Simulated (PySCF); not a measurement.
# One shape, several levels: CH3NO (SMILES NC=O)

Aim: a comparison of 6 runs (M06-L/def2-TZVP, PBE0/def2-TZVP, TPSS/def2-TZVP, r2SCAN/def2-TZVP, wB97M-V/def2-TZVP, CCSD(T)/def2-TZVP) of CH3NO. 

The results are computed with PySCF 2.14.0.

3 further runs of the same task are left out: 3 set aside as unsound or not needed.

**Experimental background.**

For gaseous formamide, a reference work gives a total dipole moment of 3.73 D [9], and another gives a proton affinity of 822.2 kJ/mol [8]. The compiled adiabatic ionisation energy from photoelectron spectroscopy is 10.13 eV, for removal of an electron from the 10a′ orbital [1]. A second compilation puts the first ionisation energy at 10.16 eV [2]. The vertical energy for the same orbital is 10.32 eV [1]. The 0.19 eV between the vertical and adiabatic values from the photoelectron work is a difference of definition, since only the adiabatic one includes relaxation of the ion's geometry. Deeper vertical ionisations are compiled at 14.18 eV (9a′), 14.75 eV (1a″) and 16.30 eV (8a′) [1]. The one-bond ¹³C–H coupling of the formyl group, from ¹³C NMR, is compiled as 188.3 Hz [10]; such couplings are normally measured in liquids, not in the gas.

The vibrational frequencies below belong to formamide in ices, not to the free molecule. The nearest to isolated conditions come from infrared absorption of formamide diluted in other ices at 15 K. In CO ice the C=O stretch lies at 1717.2 cm⁻¹, the NH₂ scissor at 1588.9 cm⁻¹ and the CH bend at 1393.9 cm⁻¹ [7]. In CO₂ ice the same modes appear at 1703.7, 1591.6 and 1398.0 cm⁻¹, the last being the main peak of its band [7]. A CN-stretch peak at 1277.0 cm⁻¹ in CO₂ ice weakens on warming, which the source takes as indicating the monomer, with a second peak assigned to the dimer [7].

Formamide ice deposited on gold, with some CO₂ as a pollutant, was measured at 15 K by reflection–absorption infrared spectroscopy. It shows the C=O stretch at 1683 cm⁻¹, the C–H stretch at 2886 cm⁻¹ and N–H stretches at 3169 and 3313 cm⁻¹ [5]. The C=O stretch thus differs by 34 cm⁻¹ between this ice and the dilute CO mixture. Stronger hydrogen bonding between formamide molecules is the likely main cause, as it lowers both C=O and N–H stretching frequencies.

Less direct are the bands that grow at 1698, 1390 and 1325 cm⁻¹ when a CO:NH₃ ice, deposited on CsI at 11 K, is irradiated with ultraviolet light. They are assigned to formamide by their match with its bands in a CO:NH₃:NH₂CHO mixture [6].

The thermochemical values are the most doubtful. The gas-phase enthalpy of formation is compiled as −46.5 kcal/mol [3] and as −193.9 kJ/mol [4]. The first is an older value, and both are more negative than the modern one, about −45 kcal/mol. The atomization enthalpy of 546.7 kcal/mol [3] rests on the older value and is therefore probably too large by one or two kcal/mol. A static calculation of the atomization energy should lie above the measured enthalpy by roughly 20 kcal/mol, because zero-point energy outweighs the thermal terms.

Sources

[1] a printed reference work, on ionization energies of small gas-phase molecules
[2] a printed reference work, on gas-phase proton affinities and ionisation energies
[3] a printed reference work, on atomization energies and formation heats of organic molecules
[4] a printed reference work, on standard thermodynamic properties of chemical substances
[5] "Hydrogenation at low temperatures does not always lead to saturation: the case of HNCO" (2015, arXiv:1502.03282)
[6] "Formation of NH2CHO and CH3CHO upon UV photoprocessing of interstellar ice analogs" (2020, arXiv:2004.01151)
[7] "The hunt for formamide in interstellar ices: A toolkit of laboratory infrared spectra in astronomically relevant ice mixtures and comparisons to ISO, Spitzer, and JWST observations" (2023, arXiv:2307.04790)
[8] a printed reference work, on gas-phase proton affinities of small molecules
[9] a printed reference work, on gas-phase electric dipole moments of small molecules
[10] a printed reference work, on carbon-13 NMR shifts and coupling constants

The runs below aren't set against these values.

### Step 1. The structure to begin with

CH3NO has 6 atoms, charge 0, and is taken as a singlet. SMILES: `NC=O`. Geometry: relaxed at PBE0-D4/def2-TZVP. This is one conformer, not always the lowest.

Bond lengths: N1–C2 1.351 Å, C2–O3 1.206 Å, N1–H4 1.006 Å, N1–H5 1.003 Å, C2–H6 1.107 Å. Angles: N1–C2–O3 125.0°, N1–C2–H6 112.3°, O3–C2–H6 122.7°, C2–N1–H4 119.3°, C2–N1–H5 121.3°, H4–N1–H5 119.4°.

### Step 2. A single-point energy at M06-L/def2-TZVP (run 1)

The input, run.py:

```python
from pyscf import gto, dft

mol = gto.Mole()
mol.atom = [
    ('N', (0.135720, -0.591040, -0.333010)),
    ('C', (-0.134250, 0.561630, 0.317700)),
    ('O', (-1.227890, 0.902670, 0.694540)),
    ('H', (-0.614220, -1.231790, -0.531520)),
    ('H', (1.068760, -0.819560, -0.622490)),
    ('H', (0.771890, 1.178090, 0.474790)),
]
mol.spin = 0
mol.verbose = 4
mol.basis = 'def2-tzvp'
mol.max_memory = 1860
mol.build()

myscf = dft.RKS(mol)
myscf.xc = 'm06-l'
myscf.conv_tol = 1e-10
myscf.grids.level = 5
myscf.kernel()
if not myscf.converged:
    myscf = myscf.newton().run(myscf.mo_coeff, myscf.mo_occ)

energy = myscf.e_tot
print(f'total energy: {energy:.8f} hartree')
```

Command:

```console
$ OMP_NUM_THREADS=1 python run.py
```

Output:

```text
PySCF version 2.14.0

[... 76 lines left out ...]
converged SCF energy = -169.940628489597
total energy: -169.94062849 hartree
```

It took 55 s on 1 thread of Arm Neoverse N1, shared host; peak memory 0.63 GiB.

### Step 3. The energy at PBE0/def2-TZVP (run 2)

The input, job.py:

```python
from pyscf import gto, dft

system = gto.Mole()
system.atom = '''
N        0.135720      -0.591040      -0.333010
C       -0.134250       0.561630       0.317700
O       -1.227890       0.902670       0.694540
H       -0.614220      -1.231790      -0.531520
H        1.068760      -0.819560      -0.622490
H        0.771890       1.178090       0.474790
'''
system.max_memory = 1860
system.charge = 0
system.verbose = 4
system.basis = 'def2-tzvp'
system.build()

mf = dft.RKS(system)
mf.xc = 'pbe0'
mf.grids.level = 5
mf.conv_tol = 1e-10
mf.kernel()
if not mf.converged:
    mf = mf.newton().run(mf.mo_coeff, mf.mo_occ)

e_tot = mf.e_tot
print('E = %.10f Eh' % e_tot)
```

Command:

```console
$ OMP_NUM_THREADS=1 python job.py
```

Output:

```text
PySCF version 2.14.0

[... 75 lines left out ...]
converged SCF energy = -169.777120323509
E = -169.7771203235 Eh
```

Wall time 25 s (1 thread of Arm Neoverse N1, shared host); peak memory 0.57 GiB.

Runs 3 to 5 aren't shown in full; the table further down has their settings and results.

### Step 4. The energy at CCSD(T)/def2-TZVP (run 6)

The input, job.py:

```python
from pyscf import gto, scf, cc

system = gto.M(
    atom='''
N        0.135720      -0.591040      -0.333010
C       -0.134250       0.561630       0.317700
O       -1.227890       0.902670       0.694540
H       -0.614220      -1.231790      -0.531520
H        1.068760      -0.819560      -0.622490
H        0.771890       1.178090       0.474790
''',
    max_memory=1860,
    verbose=3,
    basis='def2-tzvp',
    spin=0,
)

hf = scf.RHF(system)
hf.conv_tol = 1e-10
hf.kernel()
if not hf.converged:
    hf = hf.newton().run(hf.mo_coeff, hf.mo_occ)

mycc = cc.CCSD(hf, frozen=3)
mycc.kernel()
e_t = mycc.ccsd_t()
energy = mycc.e_tot + e_t
print('E = %.10f Eh' % energy)
```

Command:

```console
$ OMP_NUM_THREADS=1 python job.py
```

Output:

```text
converged SCF energy = -169.007882079392
E(CCSD) = -169.6125840715418  E_corr = -0.6047019921494519
CCSD(T) correction = -0.0249454047369555
E = -169.6375294763 Eh
```

It took 86 s on 1 thread of Arm Neoverse N1, shared host; peak memory 0.86 GiB.

### Step 5. The series

| run | level | nlc grid | integration grid | energy (Eh) | dipole moment (D) of the reference | HOMO energy (eV) | LUMO energy (eV) | wall time |
| --- | --- | --- | --- | --- | --- | --- | --- | --- |
| 1 | M06-L/def2-TZVP | – | 5 | -169.940628 | 3.85 | -6.16 | -0.16 | 55 s |
| 2 | PBE0/def2-TZVP | – | 5 | -169.777120 | 3.97 | -7.59 | 0.62 | 25 s |
| 3 | TPSS/def2-TZVP | – | 5 | -169.989730 | 3.87 | -6.03 | -0.33 | 56 s |
| 4 | r2SCAN/def2-TZVP | – | 5 | -169.876927 | 3.95 | -6.25 | -0.25 | 56 s |
| 5 | wB97M-V/def2-TZVP | 1 | 5 | -169.906455 | 3.97 | -10.03 | 2.37 | 1.9 min |
| 6 | CCSD(T)/def2-TZVP | – | – | -169.637529 | 4.28 | -11.50 | 3.46 | 86 s |

### Step 6. Outcome

| quantity | value |
| --- | --- |
| run 6: total energy | -169.63753 Eh |
| run 6: dipole moment (Hartree–Fock density) | 4.28 D |
| run 6: HOMO energy (Hartree–Fock orbitals) | -11.50 eV |
| run 6: LUMO energy (Hartree–Fock orbitals) | 3.46 eV |
| run 6: HOMO–LUMO gap (Hartree–Fock orbitals) | 14.96 eV |
| run 6: correlation energy (3 core orbitals frozen) | -629.6 mEh |
| run 6: (T) correction | -24.95 mEh |
| run 6: T1 diagnostic | 0.016 |

What this shows: Over runs 1, 2, 3, 4, 5 the dipole moment (its size) runs from 3.85 D (M06-L/def2-TZVP) to 3.97 D (PBE0/def2-TZVP). Over runs 1, 2, 3, 4, 5 the HOMO–LUMO gap runs from 5.70 eV (TPSS/def2-TZVP) to 12.40 eV (wB97M-V/def2-TZVP). Totals of different functionals can't be ranked against each other. All runs together took 6.5 min, the longest 1.9 min.
